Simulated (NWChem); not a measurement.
# CH3S (SMILES C[S]): UM05/jorge-DZP-DKH (sfX2C)

What is the energy difference between two shapes of CH3S at UM05/jorge-DZP-DKH (sfX2C)? 

The calculation is run with NWChem 7.3.0.

3 further runs of the same task are left out: 1 that didn't finish, 2 set aside as unsound or not needed.

**What is known from experiment.**

Two compiled values of the gas-phase enthalpy of formation at 298 K differ by 18.4 kJ/mol: 143.1 ± 8.4 kJ/mol [1] and 124.7 ± 1.7 kJ/mol [2]. The higher one is old, and the lower one agrees with the modern value of about 125 kJ/mol and is to be preferred. The adiabatic ionisation energy, a compiled value from ZEKE photoelectron spectroscopy of the gas-phase radical, is 9.2649 ± 0.001 eV [3]; the compiled electron affinity is 1.861 ± 0.004 eV [4]. Spin-orbit splitting of the ²E ground state lowers the radical's lowest level by roughly 0.02 eV, so a calculation without it gives too small an ionisation energy and too large an electron affinity.

The spectra are of radicals made by pyrolysis of CH₃SNO and trapped in solid matrices at 10 K. In N₂, infrared fundamentals lie at 783.0, 1053.4 and 1398.3 cm⁻¹ [5]. In Ar, a weak absorption with pronounced vibrational structure peaks at 375 nm and is assigned to the A ²A₁ ← X̃²E transition, in accord with an earlier multireference calculation [5]. This is a band maximum in a matrix, not an adiabatic excitation energy. The reported onset near 450 nm should not be taken as the origin either, as it lies far to the red of the gas-phase origin, which is at roughly 380 nm. A second, stronger band at 270 nm is overlaid by fine structure of S₂, a by-product of the radical's fragmentation [5], which makes its maximum a less clean point of comparison.

Sources

[1] a printed reference work, on heats of formation of free radicals
[2] a printed reference work, on enthalpies of formation of free radicals
[3] a printed reference work, on photoelectron spectroscopy and thermochemistry of reactive organic molecules
[4] a printed reference work, on electron affinities of molecules and radicals
[5] "Spectroscopic characterization of two peroxyl radicals during the O2-oxidation of the methylthio radical" (2022, doi:10.1038/s42004-022-00637-z)

This is context; the session makes no direct comparison.

## (1) The molecule

CH3S has 5 atoms, charge 0, and is taken as a doublet. As SMILES, `C[S]`. The coordinates come from a GFN2-xTB relaxation.

Bond lengths: C1–S2 1.793 Å, C1–H3 1.087 Å, C1–H4 1.087 Å, C1–H5 1.087 Å. Angles: S2–C1–H3 108.9°, S2–C1–H4 108.9°, S2–C1–H5 108.9°, H3–C1–H4 110.1°, H3–C1–H5 110.0°, H4–C1–H5 110.1°.

## (2) The charge distribution at UM05/jorge-DZP-DKH (sfX2C)

ch3s.nw

```
START ch3s
memory 2200 mb
charge 0

GEOMETRY noautosym nocenter noautoz
 C     -0.127110     0.029280     0.068910
 S      1.417500    -0.326450    -0.769260
 H     -0.250650    -0.671190     0.890940
 H     -0.944870    -0.078820    -0.639560
 H     -0.094870     1.047190     0.448970
END

BASIS spherical bse
 C library jorge-DZP-DKH
 S library jorge-DZP-DKH
 H library jorge-DZP-DKH
END

RELATIVISTIC
 x2c on
END

DFT
 xc m05
 mult 2
 grid medium
 direct
 iterations 100
 mulliken
END

PROPERTY
 octupole
 efieldgrad
 efield
 quadrupole
END

TASK dft property
```

Started as:

```sh
nwchem ch3s.nw > ch3s.out
```

The log of the run:

```text
Northwest Computational Chemistry Package (NWChem) 7.3.0
             --------------------------------------------------------

           Job information
           ---------------

    nwchem branch   = 7.3.0
    use scalapack   = T
    input           = ch3s.nw
    prefix          = ch3s.
    data base       = ./ch3s.db
    status          = startup
    nproc           =        1

           Memory information
           ------------------

    heap     =     72089596 doubles =      550.0 Mbytes
    stack    =     72089601 doubles =      550.0 Mbytes
    global   =    144179200 doubles =     1100.0 Mbytes (distinct from heap & stack)
    total    =    288358397 doubles =     2200.0 Mbytes
    verify   = yes
    hardfail = no

           Directory information
           ---------------------

  0 permanent = .
  0 scratch   = .

                                NWChem Input Module
                                -------------------

 Scaling coordinates for geometry "geometry" by  1.889725989
 (inverse scale =  0.529177249)

                             Geometry "geometry" -> ""
                             -------------------------

 Output coordinates in angstroms (scale by  1.889725989 to convert to a.u.)

  No.       Tag          Charge          X              Y              Z
 ---- ---------------- ---------- -------------- -------------- --------------
    1 C                    6.0000    -0.12711000     0.02928000     0.06891000
    2 S                   16.0000     1.41750000    -0.32645000    -0.76926000
    3 H                    1.0000    -0.25065000    -0.67119000     0.89094000
    4 H                    1.0000    -0.94487000    -0.07882000    -0.63956000
    5 H                    1.0000    -0.09487000     1.04719000     0.44897000

      Atomic Mass
      -----------

      C                 12.000000
      S                 31.972070
      H                  1.007825

 Effective nuclear repulsion energy (a.u.)      48.6637051254

            Nuclear Dipole moment (a.u.)
            ----------------------------
        X                 Y               Z
 ---------------- ---------------- ----------------
    38.9792834801    -8.9768409526   -21.1542541203

            XYZ format geometry
            -------------------
     5
 geometry
 C                    -0.12711000     0.02928000     0.06891000
 S                     1.41750000    -0.32645000    -0.76926000
 H                    -0.25065000    -0.67119000     0.89094000
 H                    -0.94487000    -0.07882000    -0.63956000
 H                    -0.09487000     1.04719000     0.44897000

 ==============================================================================
                                internuclear distances
 ------------------------------------------------------------------------------
       center one      |      center two      | atomic units |  angstroms
 ------------------------------------------------------------------------------
    2 S                |   1 C                |     3.38830  |     1.79301
    3 H                |   1 C                |     2.05421  |     1.08704
    4 H                |   1 C                |     2.05481  |     1.08736
    5 H                |   1 C                |     2.05418  |     1.08703
 ------------------------------------------------------------------------------
                         number of included internuclear distances:          4
 ==============================================================================

 ==============================================================================
                                 internuclear angles
 ------------------------------------------------------------------------------
        center 1       |       center 2       |       center 3       |  degrees
 ------------------------------------------------------------------------------
    2 S                |   1 C                |   3 H                |   108.88
    2 S                |   1 C                |   4 H                |   108.88
    2 S                |   1 C                |   5 H                |   108.89
    3 H                |   1 C                |   4 H                |   110.07
    3 H                |   1 C                |   5 H                |   110.02
    4 H                |   1 C                |   5 H                |   110.07
 ------------------------------------------------------------------------------
                            number of included internuclear angles:          6
 ==============================================================================

                      Basis "ao basis" -> "" (spherical)
                      -----
  [basis functions not shown]

 Summary of "ao basis" -> "" (spherical)
 ------------------------------------------------------------------------------
       Tag                 Description            Shells   Functions and Types
 ---------------- ------------------------------  ------  ---------------------
 C                       jorge-DZP-DKH               7       15   4s2p1d
 S                       jorge-DZP-DKH              12       24   7s4p1d
 H                       jorge-DZP-DKH               3        5   2s1p

                              NWChem Property Module
                              ----------------------

  itol2e modified to match energy
  convergence criterion.

                                 NWChem DFT Module
                                 -----------------

[... 10 lines left out ...]
  convergence criterion.
[... 16 lines left out ...]
          Convergence on energy requested:  1.00D-07
          Convergence on density requested:  1.00D-05
          Convergence on gradient requested:  5.00D-04
[... 20 lines left out ...]
          Spatial weights used:  Erf1
[... 1 line left out ...]
          Convergence Information
[... 1 line left out ...]
          Convergence aids based upon iterative change in
          total energy or number of iterations.
[... 43 lines left out ...]
 x2c_1e_scalar: 1e energy :   -0.6975037E+03
[... 58 lines left out ...]
   convergence    iter        energy       DeltaE   RMS-Dens  Diis-err    time
[... 14 lines left out ...]
         Total DFT energy =     -439.134552514973
      One electron energy =     -700.956715639143
           Coulomb energy =      245.458891120669
    Exchange-Corr. energy =      -32.300433121910
 Nuclear repulsion energy =       48.663705125411
[... 5 lines left out ...]
                    DFT Final Alpha Molecular Orbital Analysis
[... 385 lines left out ...]
                     DFT Final Beta Molecular Orbital Analysis
[... 569 lines left out ...]
   Octupole moments in atomic units

   Component  Electronic+nuclear     Point charges             Total
  --------------------------------------------------------------------------
      XXX           0.2442985603          0.0000000000          0.2442985603
      YYY           1.5861800937          0.0000000000          1.5861800937
      ZZZ           3.7558254151          0.0000000000          3.7558254151
[... 6 lines of this table left out ...]
      XYZ          -0.2872026075          0.0000000000         -0.2872026075

   Octupole moments in 10**(-34) esu*cm**3

   Component  Electronic+nuclear     Point charges             Total
  --------------------------------------------------------------------------
      XXX           0.1738643538          0.0000000000          0.1738643538
      YYY           1.1288653385          0.0000000000          1.1288653385
      ZZZ           2.6729758780          0.0000000000          2.6729758780
[... 6 lines of this table left out ...]
      XYZ          -0.2043986494          0.0000000000         -0.2043986494

 1 a.u. = 0.711688 10**(-34) esu*cm**3
 scftyp:UHF
 theory:dft

          --------------
          Electric field
          --------------

 1 a.u. = 0.171524 10**(-8) dyn/esu

   Atom       X         Y         Z                        Electric field (a.u.)
                                              X              Y              Z           Field
  ------------------------------------------------------------------------------------------------
    1 C   -0.24020   0.05533   0.13022      -0.018353       0.004330       0.006268       0.019871
    2 S    2.67869  -0.61690  -1.45369       0.027996      -0.006426      -0.014642       0.032240
    3 H   -0.47366  -1.26837   1.68363      -0.002007      -0.011920       0.017125       0.020962
    4 H   -1.78555  -0.14895  -1.20859      -0.017000      -0.001814      -0.009129       0.019381
    5 H   -0.17928   1.97890   0.84843       0.000152       0.017911       0.010291       0.020658

          -----------------------
          Electric field gradient
          -----------------------

 1 a.u. = 0.324123 10**(16) esu/cm**3  ( or statvolts/cm**2 ) = 0.97174 10**(22) v/m**2

 ------------------------------------------------------------
   Atom      X         Y         Z
 ------------------------------------------------------------
    1 C   -0.24020   0.05533   0.13022
 ------------------------------------------------------------

 Electric field gradient in molecular frame (a.u.)
         XX             YY             ZZ             XY             XZ             YZ
 ------------------------------------------------------------------------------------------
       -0.093964       0.052926       0.041039       0.049229       0.123771      -0.004678

 Principal components (a.u.) and orientation
 of principal axis w.r.t. absolute frame                      Asymmetry parameter eta
 --------------------------------------------------------------------------------------
       -0.176230       0.121719       0.054511                       0.381370

        0.850815       0.525433      -0.005857
       -0.192757       0.322456       0.926751
       -0.488834       0.787365      -0.375631

 ------------------------------------------------------------
   Atom      X         Y         Z
 ------------------------------------------------------------
    2 S    2.67869  -0.61690  -1.45369
 ------------------------------------------------------------

 Electric field gradient in molecular frame (a.u.)
         XX             YY             ZZ             XY             XZ             YZ
 ------------------------------------------------------------------------------------------
        0.117965      -1.790414       1.672449       0.771165       1.901325       1.709690

 Principal components (a.u.) and orientation
 of principal axis w.r.t. absolute frame                      Asymmetry parameter eta
 --------------------------------------------------------------------------------------
        3.587597      -2.492314      -1.095283                       0.389406

        0.509008       0.004962       0.860748
        0.326215       0.924276      -0.198237
        0.796552      -0.381693      -0.468845

 ------------------------------------------------------------
   Atom      X         Y         Z
 ------------------------------------------------------------
    3 H   -0.47366  -1.26837   1.68363
 ------------------------------------------------------------

 Electric field gradient in molecular frame (a.u.)
         XX             YY             ZZ             XY             XZ             YZ
 ------------------------------------------------------------------------------------------
        0.155914      -0.039726      -0.116188      -0.031169       0.042420       0.240399

 Principal components (a.u.) and orientation
 of principal axis w.r.t. absolute frame                      Asymmetry parameter eta
 --------------------------------------------------------------------------------------
       -0.327084       0.167808       0.159276                       0.026087

       -0.108066       0.521252       0.846533
       -0.644767       0.611393      -0.458774
        0.756702       0.595395      -0.270015

 ------------------------------------------------------------
   Atom      X         Y         Z
 ------------------------------------------------------------
    4 H   -1.78555  -0.14895  -1.20859
 ------------------------------------------------------------

 Electric field gradient in molecular frame (a.u.)
         XX             YY             ZZ             XY             XZ             YZ
 ------------------------------------------------------------------------------------------
       -0.112268       0.157243      -0.044975      -0.036282      -0.235228      -0.032311

 Principal components (a.u.) and orientation
 of principal axis w.r.t. absolute frame                      Asymmetry parameter eta
 --------------------------------------------------------------------------------------
       -0.321177       0.162299       0.158877                       0.010655

        0.751558       0.049527      -0.657805
        0.101022       0.976774       0.188963
        0.651885      -0.208470       0.729099

 ------------------------------------------------------------
   Atom      X         Y         Z
 ------------------------------------------------------------
    5 H   -0.17928   1.97890   0.84843
 ------------------------------------------------------------

 Electric field gradient in molecular frame (a.u.)
         XX             YY             ZZ             XY             XZ             YZ
 ------------------------------------------------------------------------------------------
        0.160187      -0.264116       0.103929      -0.016806      -0.003230      -0.161338

 Principal components (a.u.) and orientation
 of principal axis w.r.t. absolute frame                      Asymmetry parameter eta
 --------------------------------------------------------------------------------------
       -0.325412       0.166186       0.159226                       0.021390

        0.034714       0.471080       0.881407
        0.935438      -0.325752       0.137261
        0.351781       0.819737      -0.451975

 Task  times  cpu:        7.5s     wall:        7.5s
 Total times  cpu:        7.5s     wall:        7.5s
```

Wall time 8.1 s (1 thread of Intel Xeon at 2.60GHz (Ice Lake), shared host); peak memory 0.11 GiB.

Atomic charges (e):

```csv
atom,Mulliken,Löwdin
C1,-0.150,-0.220
S2,-0.100,+0.080
H3,+0.080,+0.050
H4,+0.080,+0.040
H5,+0.080,+0.050
```

[end of part 1 of 2]
